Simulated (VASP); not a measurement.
# InP in VASP: notebook

The runs below take InP through single point, with r2SCAN.

Program: VASP 6.6.1. These are calculated values, not measurements. Logs are shortened: lines on timing, memory, paths and dates and some standing lists are left out, and cuts for length are marked.

**Measured values to compare with.**

From a printed reference work, data compilation, for a bulk crystal of InP at 1.6 K: band gap 1.4236 eV (direct).

The runs below are set against these values where they give the same quantity.

**1. The cell of the first run**

It takes space group F-43m (No. 216, cubic). Conventional cell: a = 5.907 Å, b = 5.907 Å, c = 5.907 Å, α = 90.00°, β = 90.00°, γ = 90.00°. Within 3.4 Å of In (site symmetry -43m) lie 4 P at 2.56 Å. Within 3.4 Å of P (site symmetry -43m) lie 4 In at 2.56 Å.

**2. Single point, r2SCAN**

Input file POSCAR:

```
InP
1.0
    0.0000000000      2.9536742777      2.9536742777
    2.9536742777      0.0000000000      2.9536742777
    2.9536742777      2.9536742777      0.0000000000
In P
1 1
Direct
    0.0000000000      0.0000000000      0.0000000000
    0.7500000000      0.7500000000      0.7500000000
```

Input file INCAR.step1:

```
SYSTEM = InP
  ALGO = Normal
  EDIFF = 1E-5
  ENCUT = 550
  GGA = PE
  GGA_COMPAT = .FALSE.
  ISMEAR = 0
  LASPH = .TRUE.
  LCHARG = .FALSE.
  LREAL = .FALSE.
  LWAVE = .TRUE.
  NBANDS = 16
  NELM = 120
  PREC = Accurate
  SIGMA = 0.01
```

Input file INCAR.step2:

```
SYSTEM = InP
  ALGO = Normal
  EDIFF = 1E-6
  ENCUT = 550
  GGA_COMPAT = .FALSE.
  ISIF = 2
  ISMEAR = 0
  ISTART = 1
  LASPH = .TRUE.
  LCHARG = .FALSE.
  LMIXTAU = .TRUE.
  LREAL = .FALSE.
  LWAVE = .FALSE.
  METAGGA = R2SCAN
  NBANDS = 16
  NELM = 120
  PREC = Accurate
  SIGMA = 0.01
```

Input file KPOINTS:

```
k-points
0
G
  6 6 6
  0 0 0
```

Potentials or basis: VASP PAW PBE potentials, release 64 (In_d, P).

Started as:

```bash
cat potpaw_PBE.64/In_d/POTCAR potpaw_PBE.64/P/POTCAR > POTCAR
cp INCAR.step1 INCAR
mpirun -np 1 vasp_std > vasp.out
cp INCAR.step2 INCAR
mpirun -np 1 vasp_std > vasp.out
```

OUTCAR:

```text
SYSTEM = InP
   EDIFF = 1E-6
   ENCUT = 550
   ISIF = 2
   ISMEAR = 0
   ISTART = 1
   LASPH = .TRUE.
   LREAL = .FALSE.
   METAGGA = R2SCAN
   NELM = 120
   PREC = Accurate

 ion  position               nearest neighbor table
   1  0.000  0.000  0.000-   2 2.56   2 2.56   2 2.56   2 2.56
   2  0.750  0.750  0.750-   1 2.56   1 2.56   1 2.56   1 2.56

  LATTYP: Found a face centered cubic cell.
 ALAT       =     5.9073485554

  Lattice vectors:

 A1 = (   0.0000000000,   2.9536742777,   2.9536742777)
 A2 = (   2.9536742777,   0.0000000000,   2.9536742777)
 A3 = (   2.9536742777,   2.9536742777,   0.0000000000)

Analysis of symmetry for initial positions (statically):
=====================================================================
 Subroutine PRICEL returns:
 Original cell was already a primitive cell.

 Routine SETGRP: Setting up the symmetry group for a
 face centered cubic supercell.

 Subroutine GETGRP returns: Found 24 space group operations
 (whereof 24 operations were pure point group operations)
 out of a pool of 48 trial point group operations.

The static configuration has the point symmetry T_d .

Analysis of symmetry for dynamics (positions and initial velocities):
=====================================================================
 Subroutine PRICEL returns:
 Original cell was already a primitive cell.

 Routine SETGRP: Setting up the symmetry group for a
 face centered cubic supercell.

 Subroutine GETGRP returns: Found 24 space group operations
 (whereof 24 operations were pure point group operations)
 out of a pool of 48 trial point group operations.

The dynamic configuration has the point symmetry T_d .

 Subroutine INISYM returns: Found 24 space group operations
 (whereof 24 operations are pure point group operations),
 and found     1 'primitive' translations

----------------------------------------------------------------------------------------

                                     Primitive cell

  volume of cell :      51.5368

  direct lattice vectors                    reciprocal lattice vectors
     0.000000000  2.953674278  2.953674278    -0.169280683  0.169280683  0.169280683
     2.953674278  0.000000000  2.953674278     0.169280683 -0.169280683  0.169280683
     2.953674278  2.953674278  0.000000000     0.169280683  0.169280683 -0.169280683

  length of vectors
     4.177126222  4.177126222  4.177126222     0.293202744  0.293202744  0.293202744

  position of ions in fractional coordinates (direct lattice)
     0.000000000  0.000000000  0.000000000
     0.750000000  0.750000000  0.750000000

  ion indices of the primitive-cell ions
   primitive index   ion index
                 1           1
                 2           2

----------------------------------------------------------------------------------------

 KPOINTS: k-points

Automatic generation of k-mesh.
 Grid dimensions read from file:
 generate k-points for:    6    6    6

 Generating k-lattice:

  Cartesian coordinates                     Fractional coordinates (reciprocal lattice)
    -0.028213447  0.028213447  0.028213447     0.166666667  0.000000000  0.000000000
     0.028213447 -0.028213447  0.028213447     0.000000000  0.166666667  0.000000000
     0.028213447  0.028213447 -0.028213447     0.000000000  0.000000000  0.166666667

  Length of vectors
     0.048867124  0.048867124  0.048867124

  Shift w.r.t. Gamma in fractional coordinates (k-lattice)
     0.000000000  0.000000000  0.000000000

 Subroutine IBZKPT returns following result:
 ===========================================

 Found     16 irreducible k-points:

 Following reciprocal coordinates:
            Coordinates               Weight
  0.000000  0.000000  0.000000      1.000000
  0.166667  0.000000  0.000000      8.000000
  0.333333  0.000000  0.000000      8.000000
  0.500000  0.000000  0.000000      4.000000
  0.166667  0.166667  0.000000      6.000000
  0.333333  0.166667  0.000000     24.000000
[... 8 lines left out ...]
 -0.333333  0.333333  0.166667     24.000000
 -0.333333  0.500000  0.166667     12.000000
   k-points           NKPTS =     16   k-points in BZ     NKDIM =     16   number of bands    NBANDS=     16
   number of dos      NEDOS =    301   number of ions     NIONS =      2
   total plane-waves  NPLWV =  32768
   dimension x,y,z NGX =    32 NGY =   32 NGZ =   32
   dimension x,y,z NGXF=    64 NGYF=   64 NGZF=   64
   ions per type =               1   1
   NGX,Y,Z   is equivalent  to a cutoff of  12.74, 12.74, 12.74 a.u.
   NGXF,Y,Z  is equivalent  to a cutoff of  25.47, 25.47, 25.47 a.u.
 SYSTEM =  InP
   PREC   = accura    normal or accurate (medium, high low for compatibility)
   ISTART =      1    job   : 0-new  1-cont  2-samecut
   ICHARG =      0    charge: 1-file 2-atom 10-const
   ISPIN  =      1    spin polarized calculation?
   LNONCOLLINEAR =      F non collinear calculations
   LSORBIT =      F    spin-orbit coupling
   LASPH  =      T    aspherical Exc in radial PAW
   ENCUT  =  550.0 eV  40.42 Ry    6.36 a.u.   7.99  7.99  7.99*2*pi/ulx,y,z
   NELM   =    120;   NELMIN=  2; NELMDL=  0     # of ELM steps
   EDIFF  = 0.1E-05   stopping-criterion for ELM
   LREAL  =      F    real-space projection
[... 7 lines left out ...]
   TEBEG  =    0.0;   TEEND  =   0.0 temperature during run
   PSTRESS=    0.0 pullay stress
   NELECT =      18.0000    total number of electrons
   NUPDOWN=      -1.0000    fix difference up-down
   EMIN   =  10.00;   EMAX   =-10.00  energy-range for DOS
   EFERMI =   0.00;   METHOD = LEGACY
   ISMEAR =     0;   SIGMA  =   0.01  broadening in eV -4-tet -1-fermi 0-gaus
   EFERMI_NEDOS =   21; number of points for ismear=-14 and -15
   IALGO  =     38    algorithm
   IMIX   =      4    mixing-type and parameters
     AMIX     =   0.40;   BMIX     =  1.00
     AMIX_MAG =   1.60;   BMIX_MAG =  1.00
  volume/ion in A,a.u.               =      25.77       173.89
  Fermi-wavevector in a.u.,A,eV,Ry     =   1.152904  2.178672 18.084689  1.329187
  Thomas-Fermi vector in A             =   2.289552
   LORBIT       =      0    0 simple, 1 ext, 2 COOP (PROOUT), +10 PAW based schemes
   METAGGA = R2SCAN    functional components
   LHFCALC =     F    Hartree Fock is set to
   AEXX    =    0.0000 exact exchange contribution
   IVDW    =     0    specifies the selected vdW correction
   LEPSILON=     F    determine dielectric tensor
   LRPA    =     F    only Hartree local field effects (RPA)
 non-spin polarized calculation
 Gauss-broadening in eV      SIGMA  =   0.01
  energy-cutoff  :      550.00
  volume of cell :       51.54
 maximum number of plane-waves:      1527
   NGX = 15   NGY = 15   NGZ = 15

 number of electron      18.0000009 magnetization

 Free energy of the ion-electron system (eV)
  ---------------------------------------------------
  ext. energy  EPLUGINS =         0.00000000
  ---------------------------------------------------
  free energy    TOTEN  =       -32.28872836 eV

  energy without entropy =      -32.28872836  energy(sigma->0) =      -32.28872836

 E-fermi :   4.8297     XC(G=0):  -9.7694

 val. band max:        4.7600720569   @ k =   0.0000   0.0000   0.0000
 cond. band min:       5.7894795322   @ k =   0.0000   0.0000   0.0000
 fundamental gap:      1.0294074753
 Fermi energy:         4.8297474765

 k-point     1 :       0.0000    0.0000    0.0000
  band No.  band energies     occupation
      1      -9.8578      2.00000
      2      -9.8578      2.00000
      3      -9.8578      2.00000
      4      -9.6913      2.00000
      5      -9.6913      2.00000
      6      -7.0759      2.00000
[... 8 lines left out ...]
     15      14.6417      0.00000
     16      14.6417      0.00000

 k-point     2 :       0.1667    0.0000    0.0000
  band No.  band energies     occupation
      1      -9.8909      2.00000
      2      -9.8453      2.00000
      3      -9.8453      2.00000
      4      -9.6908      2.00000
      5      -9.6908      2.00000
      6      -6.7577      2.00000
[... 8 lines left out ...]
     15      13.8058      0.00000
     16      14.6970      0.00000

 k-point     3 :       0.3333    0.0000    0.0000
  band No.  band energies     occupation
      1      -9.9517      2.00000
      2      -9.8247      2.00000
      3      -9.8247      2.00000
      4      -9.6850      2.00000
      5      -9.6850      2.00000
      6      -5.9442      2.00000
[... 8 lines left out ...]
     15      14.3183      0.00000
     16      14.3183      0.00000

 k-point     4 :       0.5000    0.0000    0.0000
  band No.  band energies     occupation
      1      -9.9800      2.00000
      2      -9.8171      2.00000
      3      -9.8171      2.00000
      4      -9.6792      2.00000
      5      -9.6792      2.00000
      6      -5.3493      2.00000
[... 8 lines left out ...]
     15      15.9347      0.00000
     16      15.9347      0.00000

 k-point     5 :       0.1667    0.1667    0.0000
  band No.  band energies     occupation
      1      -9.9137      2.00000
      2      -9.8327      2.00000
      3      -9.8327      2.00000
      4      -9.7016      2.00000
      5      -9.6827      2.00000
      6      -6.6532      2.00000
[... 8 lines left out ...]
     15      14.9090      0.00000
     16      15.7259      0.00000

 k-point     6 :       0.3333    0.1667    0.0000
  band No.  band energies     occupation
      1      -9.9617      2.00000
      2      -9.8143      2.00000
      3      -9.8093      2.00000
      4      -9.7061      2.00000
      5      -9.6755      2.00000
      6      -5.9964      2.00000
[... 8 lines left out ...]
     15      15.2095      0.00000
     16      16.0047      0.00000
[... 115 lines left out ...]
 k-point    13 :       0.5000    0.5000    0.0000
  band No.  band energies     occupation
      1     -10.0476      2.00000
      2      -9.7536      2.00000
      3      -9.7536      2.00000
      4      -9.7399      2.00000
      5      -9.6567      2.00000
      6      -4.6977      2.00000
[... 8 lines left out ...]
     15      16.0755      0.00000
     16      17.1104      0.00000

 k-point    14 :       0.5000    0.3333    0.1667
  band No.  band energies     occupation
      1      -9.9949      2.00000
      2      -9.8017      2.00000
      3      -9.7845      2.00000
      4      -9.7101      2.00000
      5      -9.6734      2.00000
      6      -5.3143      2.00000
[... 8 lines left out ...]
     15      16.3985      0.00000
     16      17.0777      0.00000

 k-point    15 :      -0.3333    0.3333    0.1667
  band No.  band energies     occupation
      1     -10.0057      2.00000
      2      -9.8014      2.00000
      3      -9.7733      2.00000
      4      -9.7051      2.00000
      5      -9.6780      2.00000
      6      -4.8436      2.00000
[... 8 lines left out ...]
     15      16.4137      0.00000
     16      16.8870      0.00000

 k-point    16 :      -0.3333    0.5000    0.1667
  band No.  band energies     occupation
      1     -10.0249      2.00000
      2      -9.7842      2.00000
      3      -9.7588      2.00000
      4      -9.7204      2.00000
      5      -9.6695      2.00000
      6      -4.6428      2.00000
[... 8 lines left out ...]
     15      16.5492      0.00000
     16      17.3031      0.00000

------------------------ aborting loop because EDIFF is reached ----------------------------------------

  FORCE on cell =-STRESS in cart. coord.  units (eV):
  Direction    XX          YY          ZZ          XY          YZ          ZX
  --------------------------------------------------------------------------------------
  -------------------------------------------------------------------------------------
  Total       -0.0353461     -0.0353461     -0.0353461      0.0000000      0.0000000      0.0000000
  in kB       -1.0988410     -1.0988410     -1.0988410      0.0000000      0.0000000      0.0000000
  external PRESSURE =      -1.0988410 kB  Pullay stress =       0.0000000 kB

 VOLUME and BASIS-vectors are now :
 -----------------------------------------------------------------------------
  energy-cutoff  :      550.00
  volume of cell :       51.54
      direct lattice vectors                 reciprocal lattice vectors
     0.000000000  2.953674278  2.953674278    -0.169280683  0.169280683  0.169280683
     2.953674278  0.000000000  2.953674278     0.169280683 -0.169280683  0.169280683
     2.953674278  2.953674278  0.000000000     0.169280683  0.169280683 -0.169280683

 POSITION                                       TOTAL-FORCE (eV/Angst)
 -----------------------------------------------------------------------------------
      0.00000      0.00000      0.00000         0.000000      0.000000      0.000000
      4.43051      4.43051      4.43051        -0.000000     -0.000000     -0.000000
 -----------------------------------------------------------------------------------
    total drift:                                0.000000      0.000000      0.000000

  FREE ENERGIE OF THE ION-ELECTRON SYSTEM (eV)
  ---------------------------------------------------
  free  energy   TOTEN  =       -32.2887283621 eV

  energy  without entropy=      -32.2887283621  energy(sigma->0) =      -32.28872836
```

Run time: 63 s. Hardware: 1 thread of Intel Xeon 8481C, shared host; peak memory 0.18 GiB.

What came out:

```yaml
Free_energy: -32.2887 eV
Pressure: -0.1 GPa
Band_gap_on_the_k_mesh: 1.03 eV
```

Levels at points of the mesh, in eV from the valence-band top:
| k point | band 7 | band 8 | band 9 | band 10 | band 11 | band 12 |
| --- | --- | --- | --- | --- | --- | --- |
| (0.00, 0.00, 0.00) | 0.00 | 0.00 | 0.00 | 1.03 | 4.44 | 4.44 |
| (0.50, 0.00, 0.00) | -5.76 | -0.97 | -0.97 | 1.80 | 5.15 | 5.15 |
| (0.50, 0.50, 0.00) | -5.77 | -2.33 | -2.33 | 2.04 | 2.54 | 9.73 |

Caveat: the PAW data sets were made with another functional, which shifts forces and pressure a little; spin-orbit coupling is left out, which moves the levels of the heavy elements.

**3. Single point, r2SCAN**

This run uses another cell than the first one, of 25.38 Å³/atom.

Input file POSCAR:

```
InP
1.0
    0.0000000000      2.9389059063      2.9389059063
    2.9389059063      0.0000000000      2.9389059063
    2.9389059063      2.9389059063      0.0000000000
In P
1 1
Direct
    0.0000000000      0.0000000000      0.0000000000
    0.7500000000      0.7500000000      0.7500000000
```

Input file INCAR.step1:

```
SYSTEM = InP
  PREC = Accurate
  ENCUT = 550
  ISMEAR = 0
  SIGMA = 0.01
  LREAL = .FALSE.
  LASPH = .TRUE.
  NELM = 120
  NBANDS = 16
  GGA = PE
  ALGO = Normal
  EDIFF = 1E-5
  LWAVE = .TRUE.
  LCHARG = .FALSE.
  GGA_COMPAT = .FALSE.
```

Input file INCAR.step2:

```
SYSTEM = InP
  PREC = Accurate
  ENCUT = 550
  EDIFF = 1E-6
  ISMEAR = 0
  SIGMA = 0.01
  LREAL = .FALSE.
  LASPH = .TRUE.
  NELM = 120
  ALGO = Normal
  ISIF = 2
  LWAVE = .FALSE.
  LCHARG = .TRUE.
  METAGGA = R2SCAN
  LMIXTAU = .TRUE.
  LELF = .TRUE.
  LVHAR = .TRUE.
  NBANDS = 16
  ISTART = 1
  GGA_COMPAT = .FALSE.
```

Input file KPOINTS:

```
Automatic mesh
0
G
  6 6 6
  0 0 0
```

Potentials or basis: VASP PAW PBE potentials, release 64 (In_d, P).

Started as:

```bash
cat potpaw_PBE.64/In_d/POTCAR potpaw_PBE.64/P/POTCAR > POTCAR
cp INCAR.step1 INCAR
mpirun -np 1 vasp_std > vasp.out
cp INCAR.step2 INCAR
mpirun -np 1 vasp_std > vasp.out
```

Run time: 54 s. Hardware: 1 thread of Intel Xeon 8481C, shared host; peak memory 0.18 GiB.

The run converged. Its results:

| Property | Result |
| --- | --- |
| Free energy | -32.2866 eV |
| Pressure | 0.9 GPa |
| Band gap on the k mesh | 1.12 eV |

Levels at points of the mesh, in eV from the valence-band top:
| k point | band 6 | band 7 | band 8 | band 9 | band 10 | band 11 | band 12 | band 13 |
| --- | --- | --- | --- | --- | --- | --- | --- | --- |
| (0.00, 0.00, 0.00) | -11.94 | 0.00 | 0.00 | 0.00 | 1.12 | 4.44 | 4.44 | 4.44 |
| (0.50, 0.00, 0.00) | -10.16 | -5.84 | -1.00 | -1.00 | 1.84 | 5.16 | 5.16 | 7.53 |
| (0.50, 0.50, 0.00) | -9.49 | -5.84 | -2.38 | -2.38 | 2.02 | 2.55 | 9.83 | 10.25 |

Caveat: the PAW data sets were made with another functional, which shifts forces and pressure a little; spin-orbit coupling is left out, which moves the levels of the heavy elements.

**4. Single point, r2SCAN (atom 1 moved by [-0.01, -0.01, -0.01] A)**

Input file POSCAR:

```
InP
1.0
    0.0000000000      2.9536742777      2.9536742777
    2.9536742777      0.0000000000      2.9536742777
    2.9536742777      2.9536742777      0.0000000000
In P
1 1
Direct
   -0.0016928068     -0.0016928068     -0.0016928068
    0.7500000000      0.7500000000      0.7500000000
```

Input file INCAR.step1:

```
PREC = Accurate
ENCUT = 550
ISMEAR = 0
SIGMA = 0.01
LREAL = F
LASPH = T
NELM = 120
NBANDS = 16
GGA = PE
ALGO = Normal
EDIFF = 1E-5
LWAVE = T
LCHARG = F
GGA_COMPAT = F
```

Input file INCAR.step2:

```
PREC = Accurate
ENCUT = 550
EDIFF = 1E-6
ISMEAR = 0
SIGMA = 0.01
LREAL = F
LASPH = T
NELM = 120
ALGO = Normal
ISIF = 2
LWAVE = F
LCHARG = F
METAGGA = R2SCAN
LMIXTAU = T
NBANDS = 16
ISTART = 1
GGA_COMPAT = F
```

Input file KPOINTS:

```
regular mesh
0
Gamma
  6 6 6
```

Started as:

```bash
cat potpaw_PBE.64/In_d/POTCAR potpaw_PBE.64/P/POTCAR > POTCAR
cp INCAR.step1 INCAR
mpirun -np 1 vasp_std > vasp.out
cp INCAR.step2 INCAR
mpirun -np 1 vasp_std > vasp.out
```

It took 98 s on 1 thread of Intel Xeon 8481C, shared host; peak memory 0.19 GiB.

Results (log left out):

```
Free energy            : -32.2875 eV
Pressure               : -0.1 GPa
Largest force          : 0.140 eV/Å
Band gap on the k mesh : 1.01 eV
```

Forces in eV/Å, atoms in the order of the input:
```
In   0.081  0.081  0.081
P   -0.081 -0.081 -0.081
```

Stress tensor (GPa, compression positive):
```
-0.10  0.24  0.24
 0.24 -0.10  0.24
 0.24  0.24 -0.10
```

Levels at points of the mesh, in eV from the valence-band top:
```
           k point  band 5  band 6  band 7  band 8  band 9  band 10  band 11  band 12  band 13  band 14
(0.00, 0.00, 0.00)  -14.47  -11.85   -0.06    0.00    0.00     1.01     4.41     4.41     4.44     8.98
(0.50, 0.00, 0.00)  -14.46  -10.13   -5.76   -1.03   -0.96     1.77     5.08     5.18     7.47     9.96
(0.50, 0.50, 0.50)  -14.46  -10.11   -5.83   -0.99   -0.99     1.81     5.16     5.16     7.49     9.93
(0.50, 0.50, 0.00)  -14.44   -9.48   -5.79   -2.36   -2.34     2.02     2.53     9.71    10.11    10.14
```

Caveat: the cell differs from its parent crystal (atom 1 moved by [-0.01, -0.01, -0.01] A); the PAW data sets were made with another functional, which shifts forces and pressure a little; spin-orbit coupling is left out, which moves the levels of the heavy elements.

[end of part 1 of 2]
